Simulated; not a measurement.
**FIC-NEVPT4(SD)(6,4)/6-31++G(d,p) (sfX2C, density fitting with cc-pVTZ-jkfit, cc-pVDZ-rifit for correlation, Cartesian functions, accuracy low) run of CH3N (methanimine)**

What is the energy change on altering one bond length of CH3N (methanimine) at FIC-NEVPT4(SD)(6,4)/6-31++G** (sfX2C, density fitting with cc-pVTZ-jkfit, cc-pVDZ-rifit for correlation, Cartesian functions, accuracy low)? 

The results are computed with an electronic-structure code.

6 further runs of the same task are left out: 2 that didn't finish, 4 set aside as unsound or not needed.

**What is known from experiment.**

The vibrational fundamentals are the best established values. They were measured by infrared absorption at $3.2\ \mathrm{K}$ on molecules isolated in solid para-hydrogen [2]. The matrix was deposited from methylamine, $\mathrm{Cl_2}$ and para-hydrogen, then photolysed to release Cl atoms and irradiated in the infrared [2]. Nine lines were assigned to methanimine, whose spectrum in this host was already known [2]; they match the nine modes of the molecule.

The N–H stretch lies at $3260.2\ \mathrm{cm^{-1}}$ and the two C–H stretches at $3022.4$ and $2912.1\ \mathrm{cm^{-1}}$ [2]. The C=N stretch is at $1637.4\ \mathrm{cm^{-1}}$, the $\mathrm{CH_2}$ scissor at $1450.2\ \mathrm{cm^{-1}}$ and the H–N–C bend at $1343.3\ \mathrm{cm^{-1}}$ [2]. The three lowest fundamentals are at $1125.1$, $1060.3$ and $1056.9\ \mathrm{cm^{-1}}$ [2]. The last two are an in-plane and an out-of-plane mode, so they are better matched by symmetry than by order.

Para-hydrogen perturbs the molecule little, and the gas-phase band origins lie within about $3\ \mathrm{cm^{-1}}$ of these lines. Anharmonicity matters far more: harmonic wavenumbers lie above the fundamentals, by roughly $100$ to $200\ \mathrm{cm^{-1}}$ for the N–H and C–H stretches and by some tens or less for the other modes.

The geometry comes from reference works and is not a fine test of a calculation. The C=N bond length is $1.273\ \mathrm{Å}$ and the N–H length $1.023\ \mathrm{Å}$ [4]; the H–N–C angle is $110.5^\circ$ [3].

The compiled first ionisation energy is $9.9\ \mathrm{eV}$ [1]. This is close to the known adiabatic threshold; the vertical energy is higher by about half an electronvolt.

The separate C–H lengths are doubtful. An older structure gives $1.081\ \mathrm{Å}$ for the bond anti to N–H and $1.103\ \mathrm{Å}$ for the syn bond [4]. The syn bond is indeed the longer, but the difference of $0.022\ \mathrm{Å}$ is several times too large. Their mean, $1.092\ \mathrm{Å}$, is the safer figure for comparison.

Sources

[1] a printed reference work, on gas-phase proton affinities and ionisation energies
[2] "A chemical link between methylamine and methylene imine and implications for interstellar glycine formation" (2022, doi:10.1038/s42004-022-00677-5)
[3] a printed reference work, on equilibrium geometries of small hydride molecules
[4] a printed reference work, on calculated and experimental geometries of small molecules

This is context; the session makes no direct comparison.

## 1. The molecule

CH3N: 5 atoms, total charge 0, spin state singlet. As SMILES, `C=N`. Geometry: relaxed at PBE0-D4/def2-TZVP.

Bond lengths: C1–N2 1.261 Å, C1–H3 1.096 Å, C1–H4 1.092 Å, N2–H5 1.021 Å. Angles: C1–N2–H5 111.0°, N2–C1–H3 124.9°, N2–C1–H4 118.8°, H3–C1–H4 116.3°.

## 2. A single-point energy at FIC-NEVPT4(SD)(6,4)/6-31++G(d,p) (sfX2C, density fitting with cc-pVTZ-jkfit, cc-pVDZ-rifit for correlation, Cartesian functions, accuracy low)

Input file run.yaml:

```yaml
crystal:
  periodic: [false, false, false]
  atoms:
    - {symbol: C, position_ang: [-0.037200, -0.386500, 0.038000]}
    - {symbol: "N", position_ang: [0.623200, 0.654300, -0.225900]}
    - {symbol: H, position_ang: [-1.090200, -0.400600, 0.342700]}
    - {symbol: H, position_ang: [0.457500, -1.356900, -0.036200]}
    - {symbol: H, position_ang: [0.046700, 1.489800, -0.118600]}
basis:
  gaussian:
    orbitals: "6-31++G**"
    fitting: {mean_field: cc-pVTZ-jkfit, correlation: cc-pVDZ-rifit.json}
hamiltonian: {pseudopotentials: {relativity: scalar}}
correlation:
  method: fic_nevpt4_sd
  active_space: {window: {electrons: 6, orbitals: 4}}
  electrons: all
accuracy: low
output: {orbitals: {seedname: orbitals}}
```

Launch:

```sh
$ dft run run.yaml --threads 1 --pin off --max-ram 2610MiB --events-out events.jsonl --progress --plain --runs-dir runs
```

Standard output:

```text
Warning: RAYON_NUM_THREADS=1 ignored (pool sized by the plan → 1); use --threads N
Functional definition: HF
  name "HF"
  exchange = exact_x
  correlation = 0
402 factors; integrals over basis functions are off by at most 1.1e-1 eV
mean field evaluation 1: about -2558.1748 eV, gradient 2.9e1 eV
mean field evaluation 2: about -2559.4986 eV, gradient 1.7e1 eV
mean field evaluation 4: about -2560.0833 eV, gradient 9.4e-1 eV
mean field -2560.08655532 eV, -94.0814456192 hartree, gradient 1.6e-6 eV, S^2 0.000000; 0 other end points of the search recorded, 0 dependent functions left out
reference -2560.08655532 eV, -94.0814456192 hartree; 8, 8 occupied and 48, 48 virtual orbitals, 402 factors
state -2561.01931870 eV, -94.1157240411 hartree
state -2561.01931870 eV, -94.1157240411 hartree; corrected -2569.46130609 eV, -94.4259613555 hartree
Total energy: -2569.46130609 eV, -94.4259613555 hartree
Relativity: scalar
```

It took 0.67 s on 1 thread of Intel Xeon 6975P-C (Granite Rapids), shared host.

## 3. The distorted shape

Input file run.yaml:

```yaml
crystal:
  periodic: [false, false, false]
  atoms:
    - {symbol: C, position_ang: [-0.094835, -0.302972, 0.048727]}
    - {symbol: "N", position_ang: [0.565565, 0.737828, -0.215173]}
    - {symbol: H, position_ang: [-1.147835, -0.317072, 0.353427]}
    - {symbol: H, position_ang: [0.399865, -1.273372, -0.025473]}
    - {symbol: H, position_ang: [0.046700, 1.489800, -0.118600]}
basis:
  gaussian:
    orbitals: "6-31++G**"
    fitting: {mean_field: cc-pVTZ-jkfit, correlation: cc-pVDZ-rifit.json}
hamiltonian: {pseudopotentials: {relativity: scalar}}
correlation:
  method: fic_nevpt4_sd
  active_space: {window: {electrons: 6, orbitals: 4}}
  electrons: all
accuracy: low
output: {orbitals: {seedname: orbitals}}
```

Launch:

```sh
$ dft run run.yaml --threads 1 --pin off --max-ram 2610MiB --events-out events.jsonl --progress --plain --runs-dir runs
```

Standard output:

```text
Warning: RAYON_NUM_THREADS=1 ignored (pool sized by the plan → 1); use --threads N
Functional definition: HF
  name "HF"
  exchange = exact_x
  correlation = 0
402 factors; integrals over basis functions are off by at most 1.1e-1 eV
mean field evaluation 1: about -2557.7449 eV, gradient 3.1e1 eV
mean field evaluation 2: about -2559.1895 eV, gradient 1.8e1 eV
mean field evaluation 4: about -2559.8665 eV, gradient 9.8e-1 eV
mean field -2559.87029808 eV, -94.0734983120 hartree, gradient 2.8e-6 eV, S^2 0.000000; 0 other end points of the search recorded, 0 dependent functions left out
reference -2559.87029808 eV, -94.0734983120 hartree; 8, 8 occupied and 48, 48 virtual orbitals, 402 factors
state -2560.80013275 eV, -94.1076691060 hartree
state -2560.80013275 eV, -94.1076691060 hartree; corrected -2569.17542398 eV, -94.4154553815 hartree
Total energy: -2569.17542398 eV, -94.4154553815 hartree
Relativity: scalar
```

Run time: 0.67 s. Hardware: 1 thread of Intel Xeon 6975P-C (Granite Rapids), shared host.

## 4. Summary of results

Level: FIC-NEVPT4(SD)(6,4)/6-31++G** (sfX2C, density fitting with cc-pVTZ-jkfit, cc-pVDZ-rifit for correlation, Cartesian functions, accuracy low).

| quantity | value |
| --- | --- |
| first shape: total energy | -94.42596 Eh |
| distorted shape: total energy | -94.41546 Eh |
| energy change with the N2–H5 bond shortened from 1.021 to 0.919 Å | 0.286 eV |

In words: With the N2–H5 bond shortened from 1.021 to 0.919 Å the energy rises by 0.29 eV (27.6 kJ/mol). The first shape isn't relaxed at this level, so the change isn't measured from a minimum. The accuracy setting (first shape) is loose, so the last digits carry no meaning. The accuracy setting (distorted shape) is loose, so the last digits carry no meaning.
